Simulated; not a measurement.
# ZnF2: how the settings move a relaxation, part 2 of 2

Question: which choices in the input matter for ZnF2?

Reference level DFT, r2SCAN, PAW with the program's default frozen-core files, scalar-relativistic; relaxation of cell and atoms. The steps go on from the part before.

## (4) A further run, with the input changed

Input file input.yaml:

```yaml
crystal:
  lattice:
    - [4.7048, 0.0, 0.0]
    - [0.0, 4.7048, 0.0]
    - [0.0, 0.0, 3.1338]
  atoms:
    - { symbol: Zn, position: [0.0, 0.0, 0.0] }
    - { symbol: Zn, position: [0.5, 0.5, 0.5] }
    - { symbol: F, position: [0.3024, 0.3024, 0.0] }
    - { symbol: F, position: [0.1976, 0.8024, 0.5] }
    - { symbol: F, position: [0.6976, 0.6976, 0.0] }
    - { symbol: F, position: [0.8024, 0.1976, 0.5] }
kpoints:
  mp_grid: { grid: [3, 3, 5] }
scf:
  occupations: { method: fixed }
  algorithm: density_mixing
hamiltonian:
  xc: r2scan
  pseudopotentials: { kind: paw }
relax:
  f_tol: 0.002
  max_steps: 80
  cell: {}
output:
  forces: true
  stress: true
```

Started as:

```bash
$ dft run input.yaml --threads 2 --pin off --max-ram 6144MiB --backend cpu --events-out ev --progress --plain --runs-dir out
```

Standard output:

```text
Engine: dft
Pseudopotentials: kind: paw
Pseudopotential: Zn, paw, valence charge 12, recommended cutoff 500 eV (meta_gga), Zn.paw
Pseudopotential: F, paw, valence charge 7, recommended cutoff 500 eV (meta_gga), F.paw
Functional definition: r2SCAN
  parameter k0 = 0.174
  parameter k1 = 0.065
  parameter a1 = 4.9479
  exchange = r2scan_x(k0 = k0, k1 = k1, a1 = a1)
  correlation = r2scan_c
Crystal: 6 atoms, lattice volume = 69.367 Å³
Basis set: ecut = 500 eV, 1779 PW (Γ), exchange–correlation on 144×144×96 points (64 copies of the dense FFT grid, shifted against one another)
Bands: 32, of which v1, the nominal top of the filled ones, is band 26 counted from 1 (25 counted from 0)
Symmetry: 16 space group operations
Space group: P42/mnm (ITA 136), of the structure as read, at distance tolerance 4.1e-5 Å
k-points: 9 of 45
Non-local potential: Zn, projectors of the file, l = 0: 2, l = 1: 2, l = 2: 3, l = 3: 1
Non-local potential: F, projectors of the file, l = 0: 2, l = 1: 2, l = 2: 1
PAW form: soft (Blöchl's): semilocal exchange-correlation on the pseudo side does not see the compensation charge
PAW frozen core: Zn, regenerated for the run's functional (the file was generated under x = pbe(κ = 0.804, μ = 0.2195149727645171), c = pbe(β = 0.06672455060314922))
PAW frozen core: F, regenerated for the run's functional (the file was generated under x = pbe(κ = 0.804, μ = 0.2195149727645171), c = pbe(β = 0.06672455060314922))
PAW one-centre angular grid: Zn, 590 points (default); XC on 261 of its mesh's 2673 points in the sphere
PAW one-centre angular grid: F, 302 points (default); XC on 160 Gauss nodes
Initial density: superposition of atomic densities (neutral atoms: chi_scale 0, normalization atom), corrected by the library's trained network
Initial wavefunctions: pseudopotential atomic-orbital guess
Functional: x = r2scan, c = r2scan; τ floored in thin density (d = 2e-4 eV/Å³)
SCF iter   1: F=—  HF=-9894.278196 eV  |F-HF|=—  |Δ(HF+E_count)|=         —  Δρ=1.66e-2  dr2=9.65e-2  dr2_τ=1.12e-1  ethr=1.77e-3  ⟨swp⟩=5.1  Hψ=1056  notcnv=0  defer=34
preconditioner: auto → Resta (q_TF=auto, 2.600 Å⁻¹)  ε∞=4.4  [insulator: Δε(μ)=4.456 eV  Ē_g=17.467 eV  n_scr=18 (ndim 8)  ℏωp=32.2 eV  f_vac=0.121  ε∞_Penn≈4.4]
SCF iter   2: F=—  HF=-9894.310720 eV  |F-HF|=—  |Δ(HF+E_count)|=   3.25e-2  Δρ=4.76e-3  dr2=8.49e-3  dr2_τ=1.33e-3  ethr=1.86e-4  ⟨swp⟩=2.0  Hψ=573  notcnv=0  defer=34
SCF iter   3: F=—  HF=-9894.309639 eV  |F-HF|=—  |Δ(HF+E_count)|=   1.08e-3  Δρ=3.69e-3  dr2=3.92e-3  dr2_τ=2.64e-4  ethr=1.63e-5  ⟨swp⟩=2.0  Hψ=461  notcnv=0  defer=27
automatic band count: iteration 3 solves 31 bands in place of 32: the levels show a gap, and the empty bands left out lie too high to hold charge; the band table lists the bands solved (type scf.n_extra_bands for more)
SCF iter   4: F=—  HF=-9894.308941 eV  |F-HF|=—  |Δ(HF+E_count)|=   6.98e-4  Δρ=5.13e-4  dr2=1.71e-4  dr2_τ=3.05e-5  ethr=7.55e-6  ⟨swp⟩=2.0  Hψ=401  notcnv=0  defer=27
SCF iter   5: F=—  HF=-9894.308926 eV  |F-HF|=—  |Δ(HF+E_count)|=   1.45e-5  Δρ=1.85e-4  dr2=8.88e-6  dr2_τ=2.14e-6  ethr=3.28e-7  ⟨swp⟩=2.0  Hψ=494  notcnv=0  defer=16
SCF iter   6: F=—  HF=-9894.308941 eV  |F-HF|=—  |Δ(HF+E_count)|=   1.49e-5  Δρ=3.78e-5  dr2=1.18e-6  dr2_τ=4.22e-8  ethr=1.71e-8  ⟨swp⟩=2.0  Hψ=471  notcnv=0  defer=8
SCF iter   7: F=-9894.308941 eV  HF=-9894.308941 eV  |F-HF|=9.84e-9  |Δ(HF+E_count)|=   2.00e-7  Δρ=1.05e-5  dr2=4.23e-8  dr2_τ=4.99e-9  ethr=1.92e-10  ⟨swp⟩=3.1  Hψ=1254  notcnv=0
SCF 1 converged in 7 iterations: F = -9894.308941 eV  dr2 = 4.23e-8
relax step   1: F+E_penalty+E_count = -9894.30894079 eV  Δ(F+E_penalty+E_count) = +0.000e0 eV  max|allowed force component| = 3.459e-2 eV/Å  Δτ_max = 0.0000 Å  P = -0.443 GPa  Ω = 69.367 Å³  (7 SCF iters, dr2 threshold 1.00e-7 eV, accepted)
Crystal: 6 atoms, lattice volume = 69.245 Å³
Initial density: handed on by an earlier stage of this run
Initial wavefunctions: those handed on with the density
iter 1 solved again at ethr=1.40e-7 eV; its pass at ethr=3.10e-3 eV (dr2=7.30e-5 eV) is discarded
SCF iter   1: F=—  HF=-9894.309360 eV  |F-HF|=—  |Δ(HF+E_count)|=         —  Δρ=4.17e-4  dr2=7.29e-5  dr2_τ=7.31e-4  ethr=1.40e-7  ⟨swp⟩=2.0  Hψ=1115  notcnv=0  defer=16
automatic band count: iteration 1 solves 30 bands in place of 32: the levels show a gap, and the empty bands left out lie too high to hold charge; the band table lists the bands solved (type scf.n_extra_bands for more)
preconditioner: auto → Resta (q_TF=auto, 2.601 Å⁻¹)  ε∞=5.1  [insulator: Δε(μ)=4.263 eV  Ē_g=15.881 eV  n_scr=18 (ndim 8)  ℏωp=32.2 eV  f_vac=0.123  ε∞_Penn≈5.1]
SCF iter   2: F=—  HF=-9894.309533 eV  |F-HF|=—  |Δ(HF+E_count)|=   1.73e-4  Δρ=1.81e-4  dr2=9.90e-6  dr2_τ=1.48e-6  ethr=1.40e-7  ⟨swp⟩=2.0  Hψ=522  notcnv=0  defer=18
SCF iter   3: F=—  HF=-9894.309530 eV  |F-HF|=—  |Δ(HF+E_count)|=   2.58e-6  Δρ=9.68e-5  dr2=4.83e-6  dr2_τ=3.06e-7  ethr=1.90e-8  ⟨swp⟩=2.0  Hψ=449  notcnv=0  defer=18
SCF iter   4: F=-9894.309529 eV  HF=-9894.309529 eV  |F-HF|=3.96e-8  |Δ(HF+E_count)|=   8.46e-7  Δρ=2.55e-5  dr2=3.87e-7  dr2_τ=1.61e-8  ethr=1.15e-9  ⟨swp⟩=3.3  Hψ=1204  notcnv=0
SCF 2 converged in 4 iterations: F = -9894.309529 eV  dr2 = 3.87e-7
relax step   2: F+E_penalty+E_count = -9894.30952931 eV  Δ(F+E_penalty+E_count) = -5.885e-4 eV  max|allowed force component| = 2.419e-2 eV/Å  Δτ_max = 0.0016 Å  P = -0.222 GPa  Ω = 69.245 Å³  energy of the carried Pulay correction = +1.289e-4 eV  (4 SCF iters, dr2 threshold 6.00e-7 eV, accepted)
Crystal: 6 atoms, lattice volume = 69.123 Å³
iter 1 solved again at ethr=2.11e-7 eV; its pass at ethr=3.10e-3 eV (dr2=1.10e-4 eV) is discarded
SCF iter   1: F=—  HF=-9894.309676 eV  |F-HF|=—  |Δ(HF+E_count)|=         —  Δρ=5.90e-4  dr2=1.06e-4  dr2_τ=2.01e-3  ethr=2.11e-7  ⟨swp⟩=2.1  Hψ=1114  notcnv=0  defer=16
automatic band count: iteration 1 solves 30 bands in place of 32: the levels show a gap, and the empty bands left out lie too high to hold charge; the band table lists the bands solved (type scf.n_extra_bands for more)
preconditioner: auto → Resta (q_TF=auto, 2.602 Å⁻¹)  ε∞=5.1  [insulator: Δε(μ)=4.279 eV  Ē_g=15.898 eV  n_scr=18 (ndim 8)  ℏωp=32.2 eV  f_vac=0.122  ε∞_Penn≈5.1]
SCF iter   2: F=—  HF=-9894.310002 eV  |F-HF|=—  |Δ(HF+E_count)|=   3.26e-4  Δρ=2.57e-4  dr2=1.58e-5  dr2_τ=3.68e-6  ethr=2.04e-7  ⟨swp⟩=2.0  Hψ=522  notcnv=0  defer=18
SCF iter   3: F=—  HF=-9894.310000 eV  |F-HF|=—  |Δ(HF+E_count)|=   1.24e-6  Δρ=1.29e-4  dr2=6.88e-6  dr2_τ=7.86e-7  ethr=3.04e-8  ⟨swp⟩=2.0  Hψ=442  notcnv=0  defer=18
SCF iter   4: F=—  HF=-9894.310000 eV  |F-HF|=—  |Δ(HF+E_count)|=   2.65e-7  Δρ=3.15e-5  dr2=6.37e-7  dr2_τ=3.13e-8  ethr=1.32e-8  ⟨swp⟩=2.1  Hψ=425  notcnv=0  defer=18
SCF iter   5: F=-9894.310000 eV  HF=-9894.310000 eV  |F-HF|=4.68e-8  |Δ(HF+E_count)|=   1.92e-7  Δρ=1.25e-5  dr2=8.95e-8  dr2_τ=7.51e-9  ethr=8.69e-10  ⟨swp⟩=4.1  Hψ=1008  notcnv=0
SCF 3 converged in 5 iterations: F = -9894.310000 eV  dr2 = 8.95e-8
relax step   3: F+E_penalty+E_count = -9894.31000021 eV  Δ(F+E_penalty+E_count) = -4.709e-4 eV  max|allowed force component| = 6.313e-3 eV/Å  Δτ_max = 0.0027 Å  P = +0.037 GPa  Ω = 69.123 Å³  energy of the carried Pulay correction = +2.581e-4 eV  (5 SCF iters, dr2 threshold 4.52e-7 eV, accepted)
Crystal: 6 atoms, lattice volume = 69.169 Å³
iter 1 solved again at ethr=3.13e-8 eV; its pass at ethr=3.10e-3 eV (dr2=1.63e-5 eV) is discarded
SCF iter   1: F=—  HF=-9894.309918 eV  |F-HF|=—  |Δ(HF+E_count)|=         —  Δρ=2.75e-4  dr2=1.57e-5  dr2_τ=4.59e-4  ethr=3.13e-8  ⟨swp⟩=2.1  Hψ=1159  notcnv=0  defer=17
automatic band count: iteration 1 solves 30 bands in place of 32: the levels show a gap, and the empty bands left out lie too high to hold charge; the band table lists the bands solved (type scf.n_extra_bands for more)
preconditioner: auto → Resta (q_TF=auto, 2.602 Å⁻¹)  ε∞=5.1  [insulator: Δε(μ)=4.276 eV  Ē_g=15.888 eV  n_scr=18 (ndim 8)  ℏωp=32.2 eV  f_vac=0.125  ε∞_Penn≈5.1]
SCF iter   2: F=—  HF=-9894.310021 eV  |F-HF|=—  |Δ(HF+E_count)|=   1.03e-4  Δρ=1.09e-4  dr2=1.89e-6  dr2_τ=8.21e-7  ethr=3.03e-8  ⟨swp⟩=2.0  Hψ=522  notcnv=0  defer=18
SCF iter   3: F=—  HF=-9894.310022 eV  |F-HF|=—  |Δ(HF+E_count)|=   7.87e-7  Δρ=4.30e-5  dr2=5.31e-7  dr2_τ=1.05e-7  ethr=3.64e-9  ⟨swp⟩=2.0  Hψ=454  notcnv=0  defer=18
SCF iter   4: F=—  HF=-9894.310022 eV  |F-HF|=—  |Δ(HF+E_count)|=   1.13e-7  Δρ=1.29e-5  dr2=4.54e-8  dr2_τ=9.23e-9  ethr=1.02e-9  ⟨swp⟩=2.0  Hψ=460  notcnv=0  defer=18
SCF iter   5: F=-9894.310022 eV  HF=-9894.310022 eV  |F-HF|=2.28e-9  |Δ(HF+E_count)|=   5.31e-8  Δρ=3.97e-6  dr2=6.24e-9  dr2_τ=5.20e-10  ethr=4.68e-11  ⟨swp⟩=4.3  Hψ=1012  notcnv=0
SCF 4 converged in 5 iterations: F = -9894.310022 eV  dr2 = 6.24e-9
relax step   4: F+E_penalty+E_count = -9894.31002244 eV  Δ(F+E_penalty+E_count) = -2.223e-5 eV  max|allowed force component| = 1.099e-3 eV/Å  Δτ_max = 0.0012 Å  P = -0.005 GPa  Ω = 69.169 Å³  energy of the carried Pulay correction = +2.097e-4 eV  (5 SCF iters, dr2 threshold 2.43e-8 eV, accepted)
Crystal: 6 atoms, lattice volume = 69.171 Å³
Basis set: ecut = 500 eV, 1763 PW (Γ), exchange–correlation on 144×144×96 points (64 copies of the dense FFT grid, shifted against one another)
iter 1 solved again at ethr=2.16e-9 eV; its pass at ethr=3.10e-3 eV (dr2=1.12e-6 eV) is discarded
SCF iter   1: F=—  HF=-9894.310013 eV  |F-HF|=—  |Δ(HF+E_count)|=         —  Δρ=8.97e-5  dr2=1.22e-6  dr2_τ=3.32e-5  ethr=2.16e-9  ⟨swp⟩=3.0  Hψ=1309  notcnv=0
automatic band count: iteration 1 solves 30 bands in place of 32: the levels show a gap, and the empty bands left out lie too high to hold charge; the band table lists the bands solved (type scf.n_extra_bands for more)
preconditioner: auto → Resta (q_TF=auto, 2.602 Å⁻¹)  ε∞=5.1  [insulator: Δε(μ)=4.278 eV  Ē_g=15.891 eV  n_scr=18 (ndim 8)  ℏωp=32.2 eV  f_vac=0.125  ε∞_Penn≈5.1]
SCF iter   2: F=—  HF=-9894.310031 eV  |F-HF|=—  |Δ(HF+E_count)|=   1.75e-5  Δρ=4.83e-5  dr2=3.36e-7  dr2_τ=5.18e-8  ethr=2.16e-9  ⟨swp⟩=2.0  Hψ=504  notcnv=0  defer=12
SCF iter   3: F=—  HF=-9894.310031 eV  |F-HF|=—  |Δ(HF+E_count)|=   1.46e-7  Δρ=8.83e-6  dr2=2.34e-8  dr2_τ=6.90e-9  ethr=6.46e-10  ⟨swp⟩=2.1  Hψ=505  notcnv=0  defer=15
SCF iter   4: F=-9894.310031 eV  HF=-9894.310031 eV  |F-HF|=2.71e-9  |Δ(HF+E_count)|=   2.67e-8  Δρ=4.33e-6  dr2=4.86e-9  dr2_τ=8.16e-10  ethr=1.38e-11  ⟨swp⟩=4.6  Hψ=1051  notcnv=0
SCF 5 converged in 4 iterations: F = -9894.310031 eV  dr2 = 4.86e-9
relax step   5: F+E_penalty+E_count = -9894.31003078 eV  Δ(F+E_penalty+E_count) = -8.346e-6 eV  max|allowed force component| = 5.415e-5 eV/Å  Δτ_max = 0.0003 Å  P = +0.002 GPa  Ω = 69.171 Å³  energy of the carried Pulay correction = +2.078e-4 eV  (4 SCF iters, dr2 threshold 7.19e-9 eV, accepted)
Initial wavefunctions: pseudopotential atomic-orbital guess (no wavefunctions were taken with the density)
iter 1 solved again at ethr=1.71e-7 eV; its pass at ethr=3.10e-3 eV (dr2=8.87e-5 eV) is discarded
SCF iter   1: F=—  HF=-9894.309781 eV  |F-HF|=—  |Δ(HF+E_count)|=         —  Δρ=2.05e-5  dr2=3.99e-8  dr2_τ=8.81e-8  ethr=1.71e-7  ⟨swp⟩=3.0  Hψ=1765  notcnv=0  defer=35
eigensolver tolerance schedule: the retry pair's looser diagonalisation over-reported the residual by 2222.99 of it (diagonalisation noise at 0.14 of the residual, at the tolerance the schedule requests for it); recorded, not acted on — ethr = c·dr2/N_el stays at c = 1.0e-1
preconditioner: auto → Resta (q_TF=auto, 2.602 Å⁻¹)  ε∞=4.5  [insulator: Δε(μ)=4.278 eV  Ē_g=17.299 eV  n_scr=18 (ndim 8)  ℏωp=32.2 eV  f_vac=0.125  ε∞_Penn≈4.5]
SCF iter   2: F=—  HF=-9894.309782 eV  |F-HF|=—  |Δ(HF+E_count)|=   1.20e-6  Δρ=1.06e-5  dr2=1.26e-8  dr2_τ=1.09e-8  ethr=7.67e-11  ⟨swp⟩=2.1  Hψ=498  notcnv=0  defer=33
SCF iter   3: F=—  HF=-9894.309782 eV  |F-HF|=—  |Δ(HF+E_count)|=   1.44e-8  Δρ=2.75e-6  dr2=2.04e-9  dr2_τ=5.19e-10  ethr=2.42e-11  ⟨swp⟩=2.1  Hψ=494  notcnv=0  defer=33
SCF iter   4: F=—  HF=-9894.309782 eV  |F-HF|=—  |Δ(HF+E_count)|=  1.76e-10  Δρ=3.82e-7  dr2=9.13e-11  dr2_τ=3.36e-12  ethr=3.92e-12  ⟨swp⟩=2.1  Hψ=466  notcnv=0  defer=33
SCF iter   5: F=-9894.309782 eV  HF=-9894.309782 eV  |F-HF|=1.64e-11  |Δ(HF+E_count)|=  2.91e-11  Δρ=1.28e-7  dr2=1.85e-11  dr2_τ=6.20e-13  ethr=1.00e-12  ⟨swp⟩=4.2  Hψ=1032  notcnv=0
SCF 6 converged in 5 iterations: F = -9894.309782 eV  dr2 = 1.85e-11
relax step   6: F+E_penalty+E_count = -9894.30978245 eV  Δ(F+E_penalty+E_count) = +2.483e-4 eV  max|allowed force component| = 4.961e-5 eV/Å  Δτ_max = 0.0000 Å  P = +0.004 GPa  Ω = 69.171 Å³  stress off target by 7.46e-3 GPa  SCF on the basis re-selected at this cell (its energy is not comparable with the rows above)  (5 SCF iters)
basis re-selected at this cell: Δ(F+E_penalty+E_count) = +2.483e-4 eV, ΔP = +0.002 GPa vs the last step (what re-selecting the basis moved, of the pressure what is left beyond the Pulay correction that the steps carried, after the strain that the cell walked since its last selection, with what the two solves' SCF thresholds leave and, on support functions, any second-order correction that the steps lacked; it is no measure of the basis error at this ecutwfc). This SCF's stress stands 7.46e-3 GPa from its target on what of the cell is left free (relax.cell.stress_tol is 5.00e-2 GPa) and its largest allowed force component is 4.96e-5 eV/Å (relax.f_tol is 2.00e-3 eV/Å): within both
SCF converged after 5 iterations
Free energy (F): -9894.309782 eV
Harris-Foulkes:  -9894.309782 eV  (|F-HF|=1.64e-11)
Internal energy: -9894.309782 eV  (E = F + TS)
E sigma→0 (E₀):  -9894.309782 eV
Fermi energy:    3.265377 eV
--- Per-component energies (eV) ---
  E_band       = -139.457334
  E_kinetic    = 1092.767401
  E_local      = -5779.924767  (includes V_loc(G=0)·N_el)
  E_nonlocal   = 1549.878162
  E_hartree    = 2328.119620
  E_xc         = -560.187606
  E_vxc        = -564.755579  (∫ρ·V_xc dr)
  E_paw        = -4532.544961  (= ΣΔE_a)
  E_vpaw       = -1132.571312  (= ΣTr[D̂ρ^β])
  E_aug_tail   = 0.003780  (compensation charges beyond the density's cutoff)
  E_vtau       = 38.905470  (kinetic-family band-sum trace: ∫τ·v_τ [+ j·A + Jᵃ·Aᵃ] dr)
  E_ewald      = -3991.930608
  E_core_change = -0.490804  (= ΣΔE_core)
  E_smearing   = -0.000000  (= −TS)
  E_closure    = -0.000000  (closes the sum)
  Σ components = -9894.309782   (vs F -9894.309782, Δ=0.00e0)
--- Forces (eV/Å), atoms counted from 1 ---
  atom   1  Zn    -0.00000000    -0.00000000     0.00000000
  atom   2  Zn    -0.00000000     0.00000000     0.00000000
  atom   3  F      0.00004961     0.00004961    -0.00000000
  atom   4  F     -0.00004961     0.00004961    -0.00000000
  atom   5  F     -0.00004961    -0.00004961     0.00000000
  atom   6  F      0.00004961    -0.00004961     0.00000000
  max |Σ_I F_I| component: 4.34e-19 eV/Å
--- Stress (GPa, compression-positive) ---
        0.001632       0.000000      -0.000000
        0.000000       0.001632       0.000000
       -0.000000       0.000000       0.007456
  P = ⅓ Tr σ = 0.0036 GPa (0.036 kbar)
--- Relaxed structure (5 steps of the walk, 5 accepted, 1 SCFs on fresh bases) ---
  F+E_penalty+E_count = -9894.30978245 eV   max|allowed force component| = 4.961e-5 eV/Å   (the final SCF, on the basis selected at the relaxed cell)
  cell:  # Å, volume = 69.1709 Å³
    - [4.703492759228302, -4.6862204699255725e-34, -1.0750762296282266e-33]
    - [-3.5835803593548496e-34, 4.703492759228302, -2.205280221141446e-34]
    - [-7.160928326201817e-34, -1.4689056191576822e-34, 3.1266722056713343]
  atoms:
    - { symbol: Zn, position: [7.681532140831385e-21, 1.5363064281662746e-20, -1.0065205062757525e-35] }
    - { symbol: Zn, position: [0.5000000000000001, 0.5000000000000001, 0.49999999999999994] }
    - { symbol: F, position: [0.30319368758657095, 0.30319368758657095, -1.8872401907980705e-35] }
    - { symbol: F, position: [0.19680631241342908, 0.803193687586571, 0.49999999999999994] }
    - { symbol: F, position: [0.6968063124134292, 0.6968063124134292, 5.410739382850911e-35] }
    - { symbol: F, position: [0.803193687586571, 0.19680631241342908, 0.49999999999999994] }
```

Wall time 5.6 s (2 threads of Intel Xeon 6975P-C (Granite Rapids), shared host); peak memory 0.49 GiB.

## (5) Checking the result

This run ends as converged. Convergence says nothing about whether the input makes sense.

Fixed occupations are right only where a gap separates filled from empty bands at every k-point. This system has one (4.28 eV on the mesh), so they are sound here.

The occupations need no remedy; a run with other occupations serves as a check.

Changing the k-point mesh, smearing and solver leaves the energy as it was (+0.1 meV/atom). Cost: 5.6 s against 18 s.

## (6) Side by side

The summary covers parts 1 to 2.

```tsv
run	ending	energy change	pressure (GPa)	gap (eV)	force (eV/Å)	cycles	time
reference	converged	0	0.0	4.28	0.00	30	18 s
1: mp_grid.grid [4, 4, 6], occupations.method tetrahedron_uncorrected, width left out	converged	0.0 meV/atom (σ→0)	0.0	4.28	0.00	30	14 s
2: mp_grid.grid [3, 3, 5], occupations.method fixed, scf.algorithm density_mixing	converged	+0.1 meV/atom (σ→0)	0.0	4.28	0.00	30	5.6 s
```

**Reading.** Of the converged runs whose energies compare with the reference's, «mp_grid.grid [3, 3, 5], occupations.method fixed, scf.algorithm density_mixing» moves the energy most (+0.1 meV/atom; its mixing changes the path alone) and «mp_grid.grid [4, 4, 6], occupations.method tetrahedron_uncorrected, width left out» least (0.0 meV/atom). Of the variants the dearest is «mp_grid.grid [4, 4, 6], occupations.method tetrahedron_uncorrected, width left out» (14 s), the cheapest «mp_grid.grid [3, 3, 5], occupations.method fixed, scf.algorithm density_mixing» (5.6 s), on a shared host.

The gaps are Kohn-Sham values of a semilocal functional, not quasiparticle or optical gaps. Such gaps usually fall short of the measured ones.
